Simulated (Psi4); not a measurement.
**HO2 (hydroperoxy): UBP86/pcseg-2 (sweep point 3)**

What is the vertical ionisation energy of HO2 (hydroperoxy) at UBP86/pcseg-2 (sweep point 3)? 

Program for the calculation: Psi4 1.11.

1 further run of the same task is left out (it didn't finish).

**Experimental background.**

Laser magnetic resonance on the gaseous radical gives the rotational constants. An early determination, taken from a reference work, has A = 20.358 ± 0.003 cm⁻¹, B = 1.1179 ± 0.0008 cm⁻¹ and C = 1.0567 ± 0.0005 cm⁻¹ [3].

Matrix-isolation spectroscopy gives the vibrational fundamentals. A reference work lists the O–H stretch at 3414 cm⁻¹, the bend at 1389 cm⁻¹ and the O–O stretch at 1101 cm⁻¹ [8]. Infrared spectra of carbon-doped solid argon at 10 K, irradiated with vacuum-ultraviolet light, show a band at 1388.5 cm⁻¹ that is assigned to HOO and labelled ν₁ [7]. Its position is that of the bend, usually numbered ν₂. The O–H stretch needs the most care in a comparison: a harmonic calculation on the free molecule should lie higher by roughly 250 cm⁻¹, mostly through anharmonicity, with a matrix shift of some 20 cm⁻¹ included.

Electron spectroscopy of the gas gives a vertical ionisation energy of 11.5 eV for the outermost valence shell [1]. Another reference work gives a first ionisation energy of 11.35 ± 0.01 eV [2]. The lower figure is what would be expected of an adiabatic threshold, so the two need not conflict.

Thermochemical compilations give the enthalpy of formation of the gas from the elements. One evaluation has 15.2 kJ/mol at 0 K and 12.3 kJ/mol at 298 K [4]. An older 298 K value of 13.8 ± 3.3 kJ/mol [6] agrees with the latter within its uncertainty, whereas another old value, 22.2 ± 8 kJ/mol [5], is too high. Zero-point motion raises the 0 K enthalpy by roughly 15 kJ/mol over a purely electronic reaction energy, because the radical holds more zero-point energy than the H₂ and O₂ from which it is formed.

Sources

[1] a printed reference work, on molecular photoionization in astrophysics and aeronomy
[2] a printed reference work, on ionisation energies of gas-phase atoms and small molecules
[3] a printed reference work, on laser magnetic resonance spectra of gaseous free radicals
[4] a printed reference work, on gas-phase enthalpies of formation of atmospheric species
[5] a printed reference work, on heats of formation of free radicals
[6] a printed reference work, on standard thermodynamic properties of minerals and gases
[7] "Laboratory experiments on the low temperature formation of carbonaceous grains in the ISM" (2017, arXiv:1710.08445)
[8] a printed reference work, on vibrational frequencies of small inorganic molecules

The runs below aren't set against these values.

## (1) The molecule

HO2: 3 atoms, total charge 0, spin state doublet. SMILES: `[O]O`. Geometry: relaxed at PBE0-D4/def2-TZVP.

Bond lengths: O1–O2 1.309 Å, O2–H3 0.975 Å. Angles: O1–O2–H3 105.8°.

## (2) The energy at UBP86/pcseg-2 (sweep point 3)

run.py reads:

```python
import psi4

psi4.set_memory(1600000000)
psi4.set_num_threads(1)
psi4.core.set_output_file('run.log', False)

m = psi4.geometry("""
0 2
O     -0.67113623     1.78002752    -0.16752422
O     -0.46211363    -0.67916757    -0.32586437
H      1.13324986    -1.10085995     0.49338859
units bohr
symmetry c1
""")

psi4.set_options({
    'basis': 'pcseg-2',
    'reference': 'uks',
    'puream': True,
    'scf_type': 'pk',
    'dft_radial_points': 99,
    'dft_spherical_points': 590,
    'maxiter': 100,
})

energy_value = psi4.energy('bp86')
print('E =', round(energy_value, 9))
```

The run is started by

```
python run.py
```

run.log:

```text
[...]
  Running in c1 symmetry.
[...]
  Nuclear repulsion =   32.530556958490422
[...]
  Multiplicity = 2
[...]
  Nalpha       = 9
  Nbeta        = 8
[...]
    Number of basis functions: 74
[...]
   @UKS iter   1:  -150.91062509395297   -2.38218e-01   6.03569e-03 DIIS/ADIIS
[...]
   @UKS iter   9:  -150.98409768358778   -2.63233e-09   1.35589e-07 DIIS
[...]
   @S^2 Observed:                7.520469730E-01
[...]
    Orbital Energies [Eh]
    ---------------------
    Alpha Occupied:
       1A    -18.902370     2A    -18.848174     3A     -1.125895
       4A     -0.798101     5A     -0.521631     6A     -0.446549
       7A     -0.441518     8A     -0.250351     9A     -0.245823
    Alpha Virtual:
      10A     -0.022551    11A      0.046803    12A      0.224224
      13A      0.270694    14A      0.275841    15A      0.297979
      16A      0.340125    17A      0.369485    18A      0.375166
      19A      0.460297    20A      0.679832    21A      0.712996
      22A      0.770600    23A      1.049563    24A      1.188436
      25A      1.227340    26A      1.347448    27A      1.442459
[...]
  @UKS Final Energy:  -150.98409768358778
   => Energetics <=
    Nuclear Repulsion Energy =             32.5305569584904219
    One-Electron Energy =                -271.7891124396176679
    Two-Electron Energy =                 105.7147906221004945
    DFT Exchange-Correlation Energy =     -17.4403328245610361
    Empirical Dispersion Energy =           0.0000000000000000
    VV10 Nonlocal Energy =                  0.0000000000000000
    Total Energy =                       -150.9840976835877768
[...]
 Multipole Moments:
 ------------------------------------------------------------------------------------
     Multipole            Electronic (a.u.)      Nuclear  (a.u.)        Total (a.u.)
 ------------------------------------------------------------------------------------
 L = 1.  Multiply by 2.5417464519 to convert [e a0] to [Debye]
 Dipole X            :         -0.1920126            0.8880226            0.6960099
 Dipole Y            :          0.2035480           -0.7976444           -0.5940964
 Dipole Z            :         -0.0000000           -0.0000000           -0.0000000
 Magnitude           :                                                    0.9150849
[...]
```

The script printed:

```text
E = -150.984097684
```

Run time: 9.3 s. Hardware: 1 thread of Intel Xeon at 2.70GHz, shared host; peak memory 0.62 GiB.

## (3) The singlet cation

job.py reads:

```python
import psi4

psi4.set_memory(1600000000)
psi4.set_num_threads(1)
psi4.set_output_file('output.dat', False)

geom = psi4.geometry("""
1 1
O     -0.67113623     1.78002752    -0.16752422
O     -0.46211363    -0.67916757    -0.32586437
H      1.13324986    -1.10085995     0.49338859
units au
symmetry c1
""")

psi4.set_options({
    'puream': True,
    'scf_type': 'pk',
    'dft_radial_points': 99,
    'dft_spherical_points': 590,
})

e = psi4.energy('bp86/pcseg-2')
print(f'total energy {e:.8f} hartree = {e * 27.211386:.5f} eV')
for k, v in sorted(psi4.core.scalar_variables().items()):
    print(f'{k:45s} {v:18.10f}')
```

The run is started by

```
python job.py
```

output.dat:

```text
[...]
  Running in c1 symmetry.
[...]
  Nuclear repulsion =   32.530556958490422
[...]
  Multiplicity = 1
[...]
  Nalpha       = 8
  Nbeta        = 8
[...]
    Number of basis functions: 74
[...]
   @RKS iter   1:  -150.52046966228471    1.51937e-01   3.15387e-03 ADIIS/DIIS
[...]
   @RKS iter   9:  -150.53882259936080   -1.19656e-07   5.56085e-07 DIIS
[...]
    Orbital Energies [Eh]
    ---------------------
    Doubly Occupied:
       1A    -19.362208     2A    -19.328939     3A     -1.544158
       4A     -1.201020     5A     -0.920900     6A     -0.844058
       7A     -0.841146     8A     -0.646725
[...]
  @RKS Final Energy:  -150.53882259936080
   => Energetics <=
    Nuclear Repulsion Energy =             32.5305569584904219
    One-Electron Energy =                -264.5752661509753807
    Two-Electron Energy =                  98.4972881025360607
    DFT Exchange-Correlation Energy =     -16.9914015094119009
    Empirical Dispersion Energy =           0.0000000000000000
    VV10 Nonlocal Energy =                  0.0000000000000000
    Total Energy =                       -150.5388225993607989
[...]
 Multipole Moments:
 ------------------------------------------------------------------------------------
     Multipole            Electronic (a.u.)      Nuclear  (a.u.)        Total (a.u.)
 ------------------------------------------------------------------------------------
 L = 1.  Multiply by 2.5417464519 to convert [e a0] to [Debye]
 Dipole X            :         -0.0746139            0.8880226            0.8134086
 Dipole Y            :          0.2180440           -0.7976444           -0.5796004
 Dipole Z            :         -0.0000000           -0.0000000           -0.0000000
 Magnitude           :                                                    0.9987844
[...]
```

Standard output:

```text
total energy -150.53882260 hartree = -4096.37001 eV
CURRENT ENERGY                                   -150.5388225994
CURRENT REFERENCE ENERGY                         -150.5388225994
DD SOLVATION ENERGY                                 0.0000000000
DFT FUNCTIONAL TOTAL ENERGY                      -150.5388225994
DFT TOTAL ENERGY                                 -150.5388225994
DFT VV10 ENERGY                                     0.0000000000
DFT XC ENERGY                                     -16.9914015094
GRID ELECTRONS ALPHA                                7.9999999985
GRID ELECTRONS BETA                                 7.9999999985
GRID ELECTRONS TOTAL                               15.9999999969
NUCLEAR REPULSION ENERGY                           32.5305569585
ONE-ELECTRON ENERGY                              -264.5752661510
PCM POLARIZATION ENERGY                             0.0000000000
PE ENERGY                                           0.0000000000
SCF ITERATION ENERGY                             -150.5388225994
SCF ITERATIONS                                      9.0000000000
SCF TOTAL ENERGY                                 -150.5388225994
TWO-ELECTRON ENERGY                                98.4972881025
XC GRID RADIAL POINTS                              99.0000000000
XC GRID SPHERICAL POINTS                          590.0000000000
XC GRID TOTAL POINTS                           170892.0000000000
```

It took 8.7 s on 1 thread of Intel Xeon at 2.70GHz, shared host; peak memory 0.62 GiB.

## (4) Outcome

Level: UBP86/pcseg-2 (sweep point 3).

| quantity | value |
| --- | --- |
| doublet HO2: total energy | -150.98410 Eh |
| doublet HO2: dipole moment | 2.33 D |
| doublet HO2: HOMO energy (highest over α and β) | -6.30 eV |
| doublet HO2: LUMO energy (lowest over α and β) | -4.77 eV |
| doublet HO2: ⟨S²⟩ | 0.752 |
| singlet cation: total energy | -150.53882 Eh |
| singlet cation: HOMO energy | -17.60 eV |
| singlet cation: LUMO energy | -17.52 eV |
| singlet cation: HOMO–LUMO gap | 0.08 eV |
| vertical ionisation energy (to the singlet cation) | 12.117 eV |

What this shows: The vertical ionisation energy comes to 12.12 eV (279 kcal/mol). Only the singlet of the ionised species was computed; a triplet could lie lower.
